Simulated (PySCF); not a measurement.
# HNO2 (nitrous acid): levels of theory compared

We compute a comparison of 6 runs (B3LYP/STO-3G, M06-2X/STO-3G, SVWN5/STO-3G, r2SCAN/STO-3G, UMP2/STO-3G, NEVPT2(2,2)/STO-3G) of HNO2 (nitrous acid). 

The calculation is run with PySCF 2.14.0.

3 further runs of the same task are left out: 3 set aside as unsound or not needed.

**Experimental background.**

Nitrous acid has planar trans and cis conformers, which need separate calculations. For the ideal gas at 0 K, a reference work gives formation enthalpies from the elements of $-17.37 \pm 0.32$ kcal/mol (trans) and $-16.85 \pm 0.32$ kcal/mol (cis) [1]. Another compilation gives $-78.66$ and $-76.57$ kJ/mol, respectively, for the gas [2]; these fit room temperature rather than 0 K, since the thermal shift makes the formation enthalpy more negative by roughly 6 kJ/mol. Both place trans lower, by $0.52$ kcal/mol [1] and $2.09$ kJ/mol [2]. Zero-point energy makes the 0 K formation enthalpies less negative than static reaction energies, by roughly 5 kcal/mol. The total dipole moment of the gas-phase cis conformer is compiled as $1.423$ D [4].

Infrared spectra were taken at 11 K in solid argon, on material sublimed from electron-irradiated ice and redeposited with the argon; both conformers were identified by comparison with literature band positions [3]. The trans lines include the O–H stretch at $3568.4$ cm$^{-1}$, the N=O stretch at $1688.1$ cm$^{-1}$ and, as the lower member of a close pair, the N–O–H bend at $1263.8$ cm$^{-1}$ [3]. For cis, the N=O stretch lies at $1632.8$ cm$^{-1}$ and the N–O stretch at $850.2$ cm$^{-1}$ [3]. These are anharmonic fundamentals of a molecule held in a matrix. A harmonic calculation should place the O–H stretch higher, by roughly 200 cm$^{-1}$, mostly through anharmonicity, with a smaller contribution from the lowering of this mode by argon.

Sources

[1] a printed reference work, on enthalpies of formation of small gas molecules
[2] a printed reference work, on thermochemical data and chemical exergy of inorganic compounds
[3] "VIZSLA -- Versatile Ice Zigzag Sublimation Setup for Laboratory Astrochemistry" (2021, arXiv:2107.00445)
[4] a printed reference work, on electric dipole moments of small molecules

This is context; the session makes no direct comparison.

## Step 1: Starting point

The species is HNO2 (4 atoms), meant as a singlet with charge 0. As SMILES, `O=NO`. The O3–H4 distance was set to 1.741 Å, away from the relaxed value. At this shape a bond of the SMILES string is far longer than usual.

Bond lengths: O1–N2 1.162 Å, N2–O3 1.397 Å. Angles: O1–N2–O3 111.2°.

## Step 2: A single-point energy at B3LYP/STO-3G (run 1)

Contents of input.py:

```python
from pyscf import gto, dft

system = gto.Mole()
system.atom = [
    ('O', (0.420442, 0.444932, 2.100695)),
    ('N', (0.326942, -0.021698, 1.040805)),
    ('O', (-0.355858, 0.832362, 0.170785)),
    ('H', (-0.371140, -0.062490, -1.321980)),
]
system.max_memory = 1860
system.basis = 'sto-3g'
system.verbose = 3
system.build()

mf = dft.RKS(system)
mf.xc = 'b3lyp'
mf.grids.level = 5
mf.conv_tol = 1e-10
mf.kernel()
if not mf.converged:
    mf = mf.newton().run(mf.mo_coeff, mf.mo_occ)

energy = mf.e_tot
print('Final energy', energy)
```

Run with:

```
$ OMP_NUM_THREADS=1 python input.py
```

Standard output:

```text
converged SCF energy = -202.725965099798
Final energy -202.72596509979775
```

Wall time 2.4 s (1 thread of Arm Neoverse V2, shared host); peak memory 0.18 GiB.

## Step 3: A single-point energy at M06-2X/STO-3G (run 2)

Contents of calc.py:

```python
from pyscf import gto, dft

mol = gto.M(
    atom='O 0.420442 0.444932 2.100695; N 0.326942 -0.021698 1.040805; O -0.355858 0.832362 0.170785; H -0.371140 -0.062490 -1.321980',
    max_memory=1860,
    charge=0,
    verbose=3,
    spin=0,
    basis='sto-3g',
)

calc0 = dft.RKS(mol)
calc0.xc = 'm06-2x'
calc0.conv_tol = 1e-10
calc0.grids.level = 5
calc0.kernel()
if not calc0.converged:
    calc0 = calc0.newton().run(calc0.mo_coeff, calc0.mo_occ)

e_final = calc0.e_tot
print(f'total energy: {e_final:.8f} hartree')
```

Run with:

```
$ OMP_NUM_THREADS=1 python calc.py
```

Standard output:

```text
converged SCF energy = -202.710134698494
total energy: -202.71013470 hartree
```

It took 3.3 s on 1 thread of Arm Neoverse V2, shared host; peak memory 0.19 GiB.

Runs 3 to 5 aren't shown in full; the table further down has their settings and results.

## Step 4: The energy at NEVPT2(2,2)/STO-3G (run 6)

Contents of geometry.xyz:

```xyz
4
HNO2
O      0.420442     0.444932     2.100695
N      0.326942    -0.021698     1.040805
O     -0.355858     0.832362     0.170785
H     -0.371140    -0.062490    -1.321980
```

Contents of run.py:

```python
import numpy
from pyscf import gto, scf, mp, mcscf, mrpt

mol = gto.M(
    atom='geometry.xyz',
    charge=0,
    basis='sto-3g',
    max_memory=1860,
    verbose=3,
)

mf = scf.RHF(mol)
mf.conv_tol = 1e-10
mf.kernel()
if not mf.converged:
    mf = mf.newton().run(mf.mo_coeff, mf.mo_occ)

pt = mp.MP2(scf.addons.convert_to_uhf(mf)).run()
noons, natorbs = mcscf.addons.make_natural_orbitals(pt)
print('natural occupations', numpy.round(noons[:40], 4))
cas = mcscf.CASSCF(mf, 2, 2)
cas.fix_spin_(ss=0.0)
cas.natorb = True
cas.kernel(natorbs)
e_pt2 = mrpt.NEVPT(cas).kernel()
energy = cas.e_tot + e_pt2
print('Final energy', energy)
```

Run with:

```
$ OMP_NUM_THREADS=1 python run.py
```

Standard output:

```text
converged SCF energy = -201.695678747541
E(UMP2) = -201.916684554748  E_corr = -0.221005807206806
E(SCS-UMP2) = -201.928148792954  E_corr = -0.232470045412135
natural occupations [2.     2.     2.     1.9979 1.9972 1.9957 1.9886 1.9862 1.9784 1.9659
 1.9413 1.8685 0.1355 0.0765 0.044  0.0243]
CASSCF energy = -201.814973859639
CASCI E = -201.814973859639  E(CI) = -1.41085350202974  S^2 = 0.0000000
Sr    (-1)',   E = 0.00000000000012
Si    (+1)',   E = 0.00000000181962
Sijrs (0)  ,   E = -0.13124148314343
Sijr  (+1) ,   E = -0.00340845648769
Srsi  (-1) ,   E = -0.00133182758526
Srs   (-2) ,   E = -0.00002275045074
Sij   (+2) ,   E = -0.00040479286216
Sir   (0)' ,   E = -0.00577887661616
Nevpt2 Energy = -0.142188185325701
Final energy -201.95716204496486
```

Wall time 0.68 s (1 thread of Arm Neoverse V2, shared host); peak memory 0.12 GiB.

## Step 5: Overview of the runs

```csv
run,level,integration grid,frozen core orbitals,energy (Eh),dipole moment (D) of the reference,HOMO energy (eV),LUMO energy (eV),wall time
1,B3LYP/STO-3G,5,–,-202.725965,1.43,-3.95,-1.09,2.4 s
2,M06-2X/STO-3G,5,–,-202.710135,1.54,-5.85,0.58,3.3 s
3,SVWN5/STO-3G,5,–,-201.228351,1.61,-2.17,-1.68,1.8 s
4,r2SCAN/STO-3G,5,–,-202.686324,1.47,-2.81,-1.90,3.3 s
5,UMP2/STO-3G,–,3,-201.905185,0.30,-9.23,6.47,0.74 s
6,"NEVPT2(2,2)/STO-3G",–,–,-201.957162,1.56,-8.69,3.83,0.68 s
```

## Step 6: Outcome

| quantity | value |
| --- | --- |
| run 6: total energy | -201.95716 Eh |
| run 6: dipole moment (Hartree–Fock density) | 1.56 D |
| run 6: HOMO energy (Hartree–Fock orbitals) | -8.69 eV |
| run 6: LUMO energy (Hartree–Fock orbitals) | 3.83 eV |
| run 6: HOMO–LUMO gap (Hartree–Fock orbitals) | 12.52 eV |

**Reading.** Over runs 1, 2, 3, 4 the dipole moment (its size) runs from 1.43 D (B3LYP/STO-3G) to 1.61 D (SVWN5/STO-3G). Over runs 1, 2, 3, 4 the HOMO–LUMO gap runs from 0.49 eV (SVWN5/STO-3G) to 6.43 eV (M06-2X/STO-3G). Totals of different functionals can't be ranked against each other. In runs 1, 2, 3, 4, 5, 6 the basis is minimal, so the values are rough. In runs 1, 2, 3, 4 a closed-shell determinant meets a far-stretched bond, which it describes badly. Spin contamination of the reference: run 5 ⟨S²⟩ = 1.09. Where it is this large, the reference is a mixture of spin states, and values that rest on it are in doubt. All runs together took 12 s, the longest 3.3 s.
